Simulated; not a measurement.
# AlN: two normal modes frozen in, part 2 of 3

A grid of calculations on AlN (P6_3mc, No. 186; 4 atoms in the cell), to see where the energy is lowest and how it rises around there.

DFT LDA, scalar-relativistic, plane waves, PAW. Earlier steps stand in the parts before.

## Step 4: Reference run

Input file input.yaml:

```yaml
crystal:
  lattice:
    - [3.0886152929, 0.0, 0.0]
    - [-1.5443076465, 2.6748193062, 0.0]
    - [0.0, 0.0, 4.9435842906]
  atoms:
    - { symbol: Al, position: [0.3333333333, 0.6666666667, 0.0015210182] }
    - { symbol: Al, position: [0.6666666667, 0.3333333333, 0.5015210182] }
    - { symbol: "N", position: [0.3333333333, 0.6666666667, 0.3834789818] }
    - { symbol: "N", position: [0.6666666667, 0.3333333333, 0.8834789818] }
basis:
  ecutwfc: 520.0
kpoints:
  mp_grid: { grid: [9, 9, 6] }
hamiltonian:
  xc: lda
  pseudopotentials: { kind: paw, paw: { folder: soft_1 } }
scf:
  occupations: { method: gaussian, width: 0.05 }
output:
  forces: true
  stress: true
  eigenvalues: true
```

The run is started by

```sh
$ dft run input.yaml --threads 1 --pin off --max-ram 2048MiB --backend cpu --events-out ev --progress --plain --runs-dir out
```

Output, cut to the lines that bear on the results:

```text
Warning: <dir> the record states the generating functional pbe (its physics header spells it `PBE`), which answers neither for hamiltonian.xc's functional nor for the lda family's — results may be inconsistent (PPs are generated against a specific XC)
[...]
Warning: RAYON_NUM_THREADS=1 ignored (pool sized by the plan → 1); use --threads N
[...]
Pseudopotentials: kind: paw
Pseudopotential: Al, paw, valence charge 3, recommended cutoff 420 eV (normal), <dir>
Pseudopotential: N, paw, valence charge 5, recommended cutoff 420 eV (normal), <dir>
Functional definition: SPW92
[...]
  atom   1  Al    -0.00000000    -0.00000000    -0.00033575
  atom   2  Al    -0.00000000     0.00000000    -0.00033575
  atom   3  N     -0.00000000     0.00000000     0.00035625
  atom   4  N      0.00000000    -0.00000000     0.00035625
[...]
--- Stress (GPa, compression-positive) ---
        0.000940       0.000000       0.000000
        0.000000       0.000940       0.000000
        0.000000       0.000000      -0.010784
  P = ⅓ Tr σ = -0.0030 GPa (-0.030 kbar)
--- Band table (eV; the first three rows and the last of 48) ---
  k-point 0: bands = ["-8.0649", "-5.7808", "0.9582", "6.2085", "6.2085", "6.8665", "6.8665", "7.0938", "11.5103", "13.8314", "17.7524", "18.2019"]
[...]
```

Wall time 5 s (1 thread of Arm Neoverse N1, shared host); peak memory 0.3 GiB.

## Step 5: Harmonic modes of this cell

Edit input.yaml of step 4 so:

```diff
@@ -20,4 +20,8 @@
 output:
-  forces: true
-  stress: true
   eigenvalues: true
+phonons:
+  method: fd
+  supercell: [1, 1, 1]
+  amplitude: 0.02
+  eigenvectors: true
+  dielectric: false
```

The run is started by

```sh
$ dft run input.yaml --threads 1 --pin off --max-ram 2048MiB --backend cpu --events-out ev --progress --plain --runs-dir out
```

Output, cut to the lines that bear on the results:

```text
Warning: <dir> the record states the generating functional pbe (its physics header spells it `PBE`), which answers neither for hamiltonian.xc's functional nor for the lda family's — results may be inconsistent (PPs are generated against a specific XC)
[...]
Warning: RAYON_NUM_THREADS=1 ignored (pool sized by the plan → 1); use --threads N
[...]
Pseudopotentials: kind: paw
Pseudopotential: Al, paw, valence charge 3, recommended cutoff 420 eV (normal), <dir>
Pseudopotential: N, paw, valence charge 5, recommended cutoff 420 eV (normal), <dir>
Functional definition: SPW92
[...]
  ASR residual: 1.056e-2 → 0.000e0 eV/Å²; symmetrization residual: 1.064e-2 eV/Å²
  largest component of a force at the reference: 3.2e-4 eV/Å
  ASR residual per site (eV/Å²): 1.05e-2 1.05e-2 1.06e-2 1.06e-2
  Γ frequencies (cm⁻¹): 0.00 0.00 0.00 239.44 239.44 553.61 620.97 667.69 667.69 678.94 678.94 730.09
  density of states and harmonic sums: on the 23×23×13 q-mesh, interpolated from the force constants of a 1×1×1 supercell (no non-analytic term)
  largest difference from the sums on the solved wave vectors: F 2.10e-1 eV, S 4.69e-4 and C_V 2.58e-4 eV/K
[...]
```

It took 57 s on 1 thread of Arm Neoverse N1, shared host; peak memory 0.39 GiB.

Wavenumbers in cm⁻¹, from the file of eigenvectors (i: imaginary; no LO–TO term): 1: 0, 2: 0, 3: 0, 4: 239, 5: 239, 6: 554, 7: 621, 8: 668, 9: 668, 10: 679, 11: 679, 12: 730. Three modes near zero are the rigid translations.

## Step 6: Plan of the scan

The energy is mapped over two normal modes frozen in (zone-centre modes of the cell shown).

First coordinate, amplitude of mode 4 (239 cm⁻¹), largest displacement: 7 values from −0.086 Å. Second coordinate, amplitude of mode 5 (239 cm⁻¹), largest displacement: 7 values from −0.086 Å.

Nothing else is relaxed (the cell and all other modes fixed). Energies count from the relaxed high-symmetry cell. Points are written as (first, second).

Displacement patterns for an amplitude of 1 (Å):

```
atom      x1     y1     z1     x2      y2     z2
 Al1   1.000  0.000  0.000  0.000   1.000  0.000
 Al2  -1.000  0.000  0.000  0.000  -1.000  0.000
  N3  -0.892  0.000  0.000  0.000  -0.892  0.000
  N4   0.892  0.000  0.000  0.000   0.892  0.000
```

Below, 6 of the grid's runs; all are launched alike.

## Step 7: The run at (0.000 Å, −0.029 Å)

Input file input.yaml:

```yaml
crystal:
  lattice:
    - [3.0886152929, 0.0, 0.0]
    - [-1.5443076465, 2.6748193062, 0.0]
    - [0.0, 0.0, 4.9435842906]
  atoms:
    - { symbol: Al, position: [0.327968485, 0.6559369699, 0.0015210182] }
    - { symbol: Al, position: [0.672031515, 0.3440630301, 0.5015210182] }
    - { symbol: "N", position: [0.3381213099, 0.6762426199, 0.3834789818] }
    - { symbol: "N", position: [0.6618786901, 0.3237573801, 0.8834789818] }
basis:
  ecutwfc: 520.0
kpoints:
  mp_grid: { grid: [9, 9, 6] }
hamiltonian:
  xc: lda
  pseudopotentials: { kind: paw, paw: { folder: soft_1 } }
scf:
  occupations: { method: gaussian, width: 0.05 }
output:
  forces: true
  stress: true
  eigenvalues: true
```

The run is started by

```sh
$ dft run input.yaml --threads 1 --pin off --max-ram 2048MiB --backend cpu --events-out ev --progress --plain --runs-dir out
```

Output, cut to the lines that bear on the results:

```text
Warning: <dir> the record states the generating functional pbe (its physics header spells it `PBE`), which answers neither for hamiltonian.xc's functional nor for the lda family's — results may be inconsistent (PPs are generated against a specific XC)
[...]
Warning: RAYON_NUM_THREADS=1 ignored (pool sized by the plan → 1); use --threads N
[...]
Pseudopotentials: kind: paw
Pseudopotential: Al, paw, valence charge 3, recommended cutoff 420 eV (normal), <dir>
Pseudopotential: N, paw, valence charge 5, recommended cutoff 420 eV (normal), <dir>
Functional definition: SPW92
[...]
  atom   1  Al    -0.00000000     0.15934151     0.00571880
  atom   2  Al     0.00000000    -0.15934151     0.00571880
  atom   3  N      0.00000000    -0.07749625    -0.00569954
  atom   4  N     -0.00000000     0.07749625    -0.00569954
[...]
--- Stress (GPa, compression-positive) ---
       -0.083869      -0.000000       0.000000
       -0.000000       0.013933      -0.000000
        0.000000      -0.000000      -0.012117
  P = ⅓ Tr σ = -0.0274 GPa (-0.274 kbar)
--- Band table (eV; the first three rows and the last of 100) ---
  k-point 0: bands = ["-8.0641", "-5.7796", "0.9595", "6.1951", "6.2240", "6.8228", "6.9100", "7.0998", "11.5062", "13.8306", "17.7392", "18.0971"]
[...]
```

Run time: 10 s. Hardware: 1 thread of Arm Neoverse N1, shared host; peak memory 0.34 GiB.

Energy on the map's scale: 7 meV.

## Step 8: Grid point (0.000 Å, 0.086 Å)

Input file input.yaml:

```yaml
crystal:
  lattice:
    - [3.0886152929, 0.0, 0.0]
    - [-1.5443076465, 2.6748193062, 0.0]
    - [0.0, 0.0, 4.9435842906]
  atoms:
    - { symbol: Al, position: [0.3494091856, 0.6988183712, 0.0015210182] }
    - { symbol: Al, position: [0.6505908144, 0.3011816288, 0.5015210182] }
    - { symbol: "N", position: [0.3189860864, 0.6379721728, 0.3834789818] }
    - { symbol: "N", position: [0.6810139136, 0.3620278272, 0.8834789818] }
basis:
  ecutwfc: 520.0
kpoints:
  mp_grid: { grid: [9, 9, 6] }
hamiltonian:
  xc: lda
  pseudopotentials: { kind: paw, paw: { folder: soft_1 } }
scf:
  occupations: { method: gaussian, width: 0.05 }
output:
  forces: true
  stress: true
  eigenvalues: true
```

The run is started by

```sh
$ dft run input.yaml --threads 1 --pin off --max-ram 2048MiB --backend cpu --events-out ev --progress --plain --runs-dir out
```

Output, cut to the lines that bear on the results:

```text
[...]
SCF converged after 6 iterations
Free energy (F): -1779.659190 eV
[...]
E sigma→0 (E₀):  -1779.659190 eV
Fermi energy:    9.309824 eV
[...]
--- Forces (eV/Å), atoms counted from 1 ---
  atom   1  Al     0.00000000    -0.52321472     0.05294900
  atom   2  Al    -0.00000000     0.52321472     0.05294900
  atom   3  N     -0.00000000     0.21344411    -0.05292013
  atom   4  N      0.00000000    -0.21344411    -0.05292013
[...]
--- Stress (GPa, compression-positive) ---
        0.328647       0.000000       0.000000
        0.000000      -1.009908      -0.000000
        0.000000      -0.000000       0.043056
  P = ⅓ Tr σ = -0.2127 GPa (-2.127 kbar)
--- Band table (eV; the first three rows and the last of 100) ---
  k-point 0: bands = ["-8.0579", "-5.7698", "0.9691", "6.1831", "6.2501", "6.7260", "7.0078", "7.1472", "11.4724", "13.8200", "17.6507", "17.8642"]
[...]
```

Wall time 10 s (1 thread of Arm Neoverse N1, shared host); peak memory 0.34 GiB.

On the map this point reads 61 meV.

## Step 9: Grid point (0.000 Å, 0.029 Å)

Input file input.yaml:

```yaml
crystal:
  lattice:
    - [3.0886152929, 0.0, 0.0]
    - [-1.5443076465, 2.6748193062, 0.0]
    - [0.0, 0.0, 4.9435842906]
  atoms:
    - { symbol: Al, position: [0.3386981817, 0.6773963634, 0.0015210182] }
    - { symbol: Al, position: [0.6613018183, 0.3226036366, 0.5015210182] }
    - { symbol: "N", position: [0.3285453567, 0.6570907135, 0.3834789818] }
    - { symbol: "N", position: [0.6714546433, 0.3429092865, 0.8834789818] }
basis:
  ecutwfc: 520.0
kpoints:
  mp_grid: { grid: [9, 9, 6] }
hamiltonian:
  xc: lda
  pseudopotentials: { kind: paw, paw: { folder: soft_1 } }
scf:
  occupations: { method: gaussian, width: 0.05 }
output:
  forces: true
  stress: true
  eigenvalues: true
```

The run is started by

```sh
$ dft run input.yaml --threads 1 --pin off --max-ram 2048MiB --backend cpu --events-out ev --progress --plain --runs-dir out
```

Output, cut to the lines that bear on the results:

```text
Warning: <dir> the record states the generating functional pbe (its physics header spells it `PBE`), which answers neither for hamiltonian.xc's functional nor for the lda family's — results may be inconsistent (PPs are generated against a specific XC)
[...]
Warning: RAYON_NUM_THREADS=1 ignored (pool sized by the plan → 1); use --threads N
[...]
Pseudopotentials: kind: paw
Pseudopotential: Al, paw, valence charge 3, recommended cutoff 420 eV (normal), <dir>
Pseudopotential: N, paw, valence charge 5, recommended cutoff 420 eV (normal), <dir>
Functional definition: SPW92
[...]
  atom   1  Al     0.00000000    -0.16722121     0.00573126
  atom   2  Al    -0.00000000     0.16722121     0.00573126
  atom   3  N     -0.00000000     0.07422563    -0.00570885
  atom   4  N      0.00000000    -0.07422563    -0.00570885
[...]
--- Stress (GPa, compression-positive) ---
        0.097568       0.000000       0.000000
        0.000000      -0.169454      -0.000000
        0.000000      -0.000000      -0.009324
  P = ⅓ Tr σ = -0.0271 GPa (-0.271 kbar)
--- Band table (eV; the first three rows and the last of 100) ---
  k-point 0: bands = ["-8.0641", "-5.7796", "0.9595", "6.1965", "6.2224", "6.8209", "6.9121", "7.0998", "11.5061", "13.8303", "17.7400", "18.0888"]
[...]
```

Wall time 10 s (1 thread of Arm Neoverse N1, shared host); peak memory 0.34 GiB.

On the map this point reads 7 meV.

## Step 10: The run at (0.000 Å, −0.086 Å)

Input file input.yaml:

```yaml
crystal:
  lattice:
    - [3.0886152929, 0.0, 0.0]
    - [-1.5443076465, 2.6748193062, 0.0]
    - [0.0, 0.0, 4.9435842906]
  atoms:
    - { symbol: Al, position: [0.3172574811, 0.6345149621, 0.0015210182] }
    - { symbol: Al, position: [0.6827425189, 0.3654850379, 0.5015210182] }
    - { symbol: "N", position: [0.3476805803, 0.6953611606, 0.3834789818] }
    - { symbol: "N", position: [0.6523194197, 0.3046388394, 0.8834789818] }
basis:
  ecutwfc: 520.0
kpoints:
  mp_grid: { grid: [9, 9, 6] }
hamiltonian:
  xc: lda
  pseudopotentials: { kind: paw, paw: { folder: soft_1 } }
scf:
  occupations: { method: gaussian, width: 0.05 }
output:
  forces: true
  stress: true
  eigenvalues: true
  write_density: true
  write_potential: true
  elf: true
  volumetric_format: npy
```

The run is started by

```sh
$ dft run input.yaml --threads 1 --pin off --max-ram 2048MiB --backend cpu --events-out ev --progress --plain --runs-dir out
```

Output, cut to the lines that bear on the results:

```text
Warning: <dir> the record states the generating functional pbe (its physics header spells it `PBE`), which answers neither for hamiltonian.xc's functional nor for the lda family's — results may be inconsistent (PPs are generated against a specific XC)
[...]
Warning: RAYON_NUM_THREADS=1 ignored (pool sized by the plan → 1); use --threads N
[...]
Pseudopotentials: kind: paw
Pseudopotential: Al, paw, valence charge 3, recommended cutoff 420 eV (normal), <dir>
Pseudopotential: N, paw, valence charge 5, recommended cutoff 420 eV (normal), <dir>
Functional definition: SPW92
[...]
  atom   1  Al    -0.00000000     0.45357300     0.05256512
  atom   2  Al     0.00000000    -0.45357300     0.05256512
  atom   3  N      0.00000000    -0.24340726    -0.05253380
  atom   4  N     -0.00000000     0.24340726    -0.05253380
[...]
--- Stress (GPa, compression-positive) ---
       -0.228198       0.000000       0.000000
        0.000000      -0.402252      -0.000000
        0.000000      -0.000000      -0.030187
  P = ⅓ Tr σ = -0.2202 GPa (-2.202 kbar)
--- Band table (eV; the first three rows and the last of 100) ---
  k-point 0: bands = ["-8.0578", "-5.7693", "0.9690", "6.1733", "6.2656", "6.7417", "6.9875", "7.1465", "11.4744", "13.8264", "17.6365", "17.9446"]
[...]
```

Run time: 14 s. Hardware: 1 thread of Arm Neoverse N1, shared host; peak memory 0.34 GiB.

Axes a, b and c in the maps are those of this run's conventional cell (a, b, c = 3.089, 5.350, 4.944 Å).

Density in a lattice plane of the grid's cell (edges 5.35 and 4.94 Å, at 0.000 of the third edge), which holds Al and N.

Ten even steps from ' ' (0.04 e/Å³) to '@' (3.47 e/Å³):
```
                      ..::==##%%@@##==::..      
                      ..::++%%@@@@@@**::..      
                      ..::==##@@@@%%==::        
                        ..::==++**==::..        
                          ....::::::..          
                              ......            
                                                
            ............                        
          ..::--====--::..                      
        ..::==##@@%%##==::..                    
        ..::**@@@@@@%%++::..                    
          ::==%%@@@@##==::..                    
          ..::==**++==::..                      
            ..::::::....                        
              ......                            
                                                
                          ............          
                        ..::--====--::..        
```
Columns run along the first of these edges and rows up along the second, over one cell in 24 and 18 even steps from the bottom left corner. Atoms in the plane (fractional): Al at (0.32, 0.00), Al at (0.68, 0.50), N at (0.35, 0.38), N at (0.65, 0.88).

ELF in the same plane.

Values, 12 rows by 12 columns:
```
0.06 0.12 0.14 0.03 0.01 0.50 0.89 0.63 0.19 0.77 0.67 0.18
0.04 0.09 0.14 0.11 0.07 0.49 0.83 0.66 0.34 0.76 0.61 0.14
0.03 0.06 0.09 0.10 0.08 0.21 0.61 0.83 0.86 0.82 0.50 0.09
0.03 0.05 0.08 0.12 0.14 0.11 0.22 0.62 0.79 0.66 0.27 0.07
0.05 0.09 0.31 0.54 0.60 0.52 0.33 0.09 0.06 0.05 0.09 0.09
0.07 0.17 0.61 0.81 0.77 0.81 0.82 0.19 0.22 0.01 0.09 0.13
0.06 0.18 0.67 0.77 0.19 0.63 0.89 0.50 0.01 0.03 0.14 0.12
0.04 0.14 0.61 0.76 0.33 0.66 0.83 0.49 0.07 0.11 0.14 0.09
0.03 0.09 0.50 0.82 0.86 0.83 0.61 0.21 0.08 0.10 0.09 0.06
0.03 0.07 0.27 0.66 0.79 0.63 0.22 0.11 0.14 0.12 0.08 0.05
0.05 0.09 0.09 0.04 0.05 0.09 0.33 0.52 0.60 0.54 0.31 0.09
0.07 0.13 0.09 0.01 0.24 0.19 0.82 0.81 0.78 0.81 0.61 0.17
```
Columns run along the first of these edges and rows up along the second, over one cell in 12 and 12 even steps from the bottom left corner. Atoms in the plane (fractional): Al at (0.32, 0.00), Al at (0.68, 0.50), N at (0.35, 0.38), N at (0.65, 0.88).

Both are smooth fields of the valence electrons: close to the nuclei they are not physical.

The highest ELF values outside the cores: 0.89 on the N–Al line, 0.8 Å from N.

On the map this point reads 58 meV.

## Step 11: Point (0.000 Å, −0.057 Å)

Input file input.yaml:

```yaml
crystal:
  lattice:
    - [3.0886152929, 0.0, 0.0]
    - [-1.5443076465, 2.6748193062, 0.0]
    - [0.0, 0.0, 4.9435842906]
  atoms:
    - { symbol: Al, position: [0.3226223294, 0.6452446589, 0.0015210182] }
    - { symbol: Al, position: [0.6773776706, 0.3547553411, 0.5015210182] }
    - { symbol: "N", position: [0.3428926037, 0.6857852074, 0.3834789818] }
    - { symbol: "N", position: [0.6571073963, 0.3142147926, 0.8834789818] }
basis:
  ecutwfc: 520.0
kpoints:
  mp_grid: { grid: [9, 9, 6] }
hamiltonian:
  xc: lda
  pseudopotentials: { kind: paw, paw: { folder: soft_1 } }
scf:
  occupations: { method: gaussian, width: 0.05 }
output:
  forces: true
  stress: true
  eigenvalues: true
```

The run is started by

```sh
$ dft run input.yaml --threads 1 --pin off --max-ram 2048MiB --backend cpu --events-out ev --progress --plain --runs-dir out
```

Output, cut to the lines that bear on the results:

```text
[...]
SCF converged after 6 iterations
Free energy (F): -1779.693918 eV
[...]
E sigma→0 (E₀):  -1779.693918 eV
Fermi energy:    9.305809 eV
[...]
--- Forces (eV/Å), atoms counted from 1 ---
  atom   1  Al    -0.00000000     0.31017123     0.02354076
  atom   2  Al     0.00000000    -0.31017123     0.02354076
  atom   3  N      0.00000000    -0.15832828    -0.02351367
  atom   4  N     -0.00000000     0.15832828    -0.02351367
[...]
--- Stress (GPa, compression-positive) ---
       -0.158973      -0.000000       0.000000
       -0.000000      -0.122441      -0.000000
        0.000000      -0.000000      -0.018638
  P = ⅓ Tr σ = -0.1000 GPa (-1.000 kbar)
--- Band table (eV; the first three rows and the last of 100) ---
  k-point 0: bands = ["-8.0617", "-5.7757", "0.9630", "6.1832", "6.2430", "6.7812", "6.9505", "7.1175", "11.4942", "13.8286", "17.6994", "18.0116"]
[...]
```

Wall time 9.9 s (1 thread of Arm Neoverse N1, shared host); peak memory 0.34 GiB.

On the map this point reads 26 meV.

## Step 12: Grid point (0.000 Å, 0.057 Å)

Input file input.yaml:

```yaml
crystal:
  lattice:
    - [3.0886152929, 0.0, 0.0]
    - [-1.5443076465, 2.6748193062, 0.0]
    - [0.0, 0.0, 4.9435842906]
  atoms:
    - { symbol: Al, position: [0.3440443372, 0.6880886745, 0.0015210182] }
    - { symbol: Al, position: [0.6559556628, 0.3119113255, 0.5015210182] }
    - { symbol: "N", position: [0.323774063, 0.647548126, 0.3834789818] }
    - { symbol: "N", position: [0.676225937, 0.352451874, 0.8834789818] }
basis:
  ecutwfc: 520.0
kpoints:
  mp_grid: { grid: [9, 9, 6] }
hamiltonian:
  xc: lda
  pseudopotentials: { kind: paw, paw: { folder: soft_1 } }
scf:
  occupations: { method: gaussian, width: 0.05 }
output:
  forces: true
  stress: true
  eigenvalues: true
```

The run is started by

```sh
$ dft run input.yaml --threads 1 --pin off --max-ram 2048MiB --backend cpu --events-out ev --progress --plain --runs-dir out
```

Output, cut to the lines that bear on the results:

```text
[...]
SCF converged after 6 iterations
Free energy (F): -1779.693168 eV
[...]
E sigma→0 (E₀):  -1779.693168 eV
Fermi energy:    9.305647 eV
[...]
--- Forces (eV/Å), atoms counted from 1 ---
  atom   1  Al     0.00000000    -0.34140378     0.02365761
  atom   2  Al    -0.00000000     0.34140378     0.02365761
  atom   3  N     -0.00000000     0.14517262    -0.02363590
  atom   4  N      0.00000000    -0.14517262    -0.02363590
[...]
--- Stress (GPa, compression-positive) ---
        0.206638       0.000000       0.000000
        0.000000      -0.503171      -0.000000
        0.000000      -0.000000       0.003207
  P = ⅓ Tr σ = -0.0978 GPa (-0.978 kbar)
--- Band table (eV; the first three rows and the last of 100) ---
  k-point 0: bands = ["-8.0617", "-5.7759", "0.9631", "6.1881", "6.2363", "6.7739", "6.9592", "7.1177", "11.4936", "13.8267", "17.7049", "17.9763"]
[...]
```

It took 9.9 s on 1 thread of Arm Neoverse N1, shared host; peak memory 0.34 GiB.

That is 27 meV from the zero.

[end of part 2 of 3]
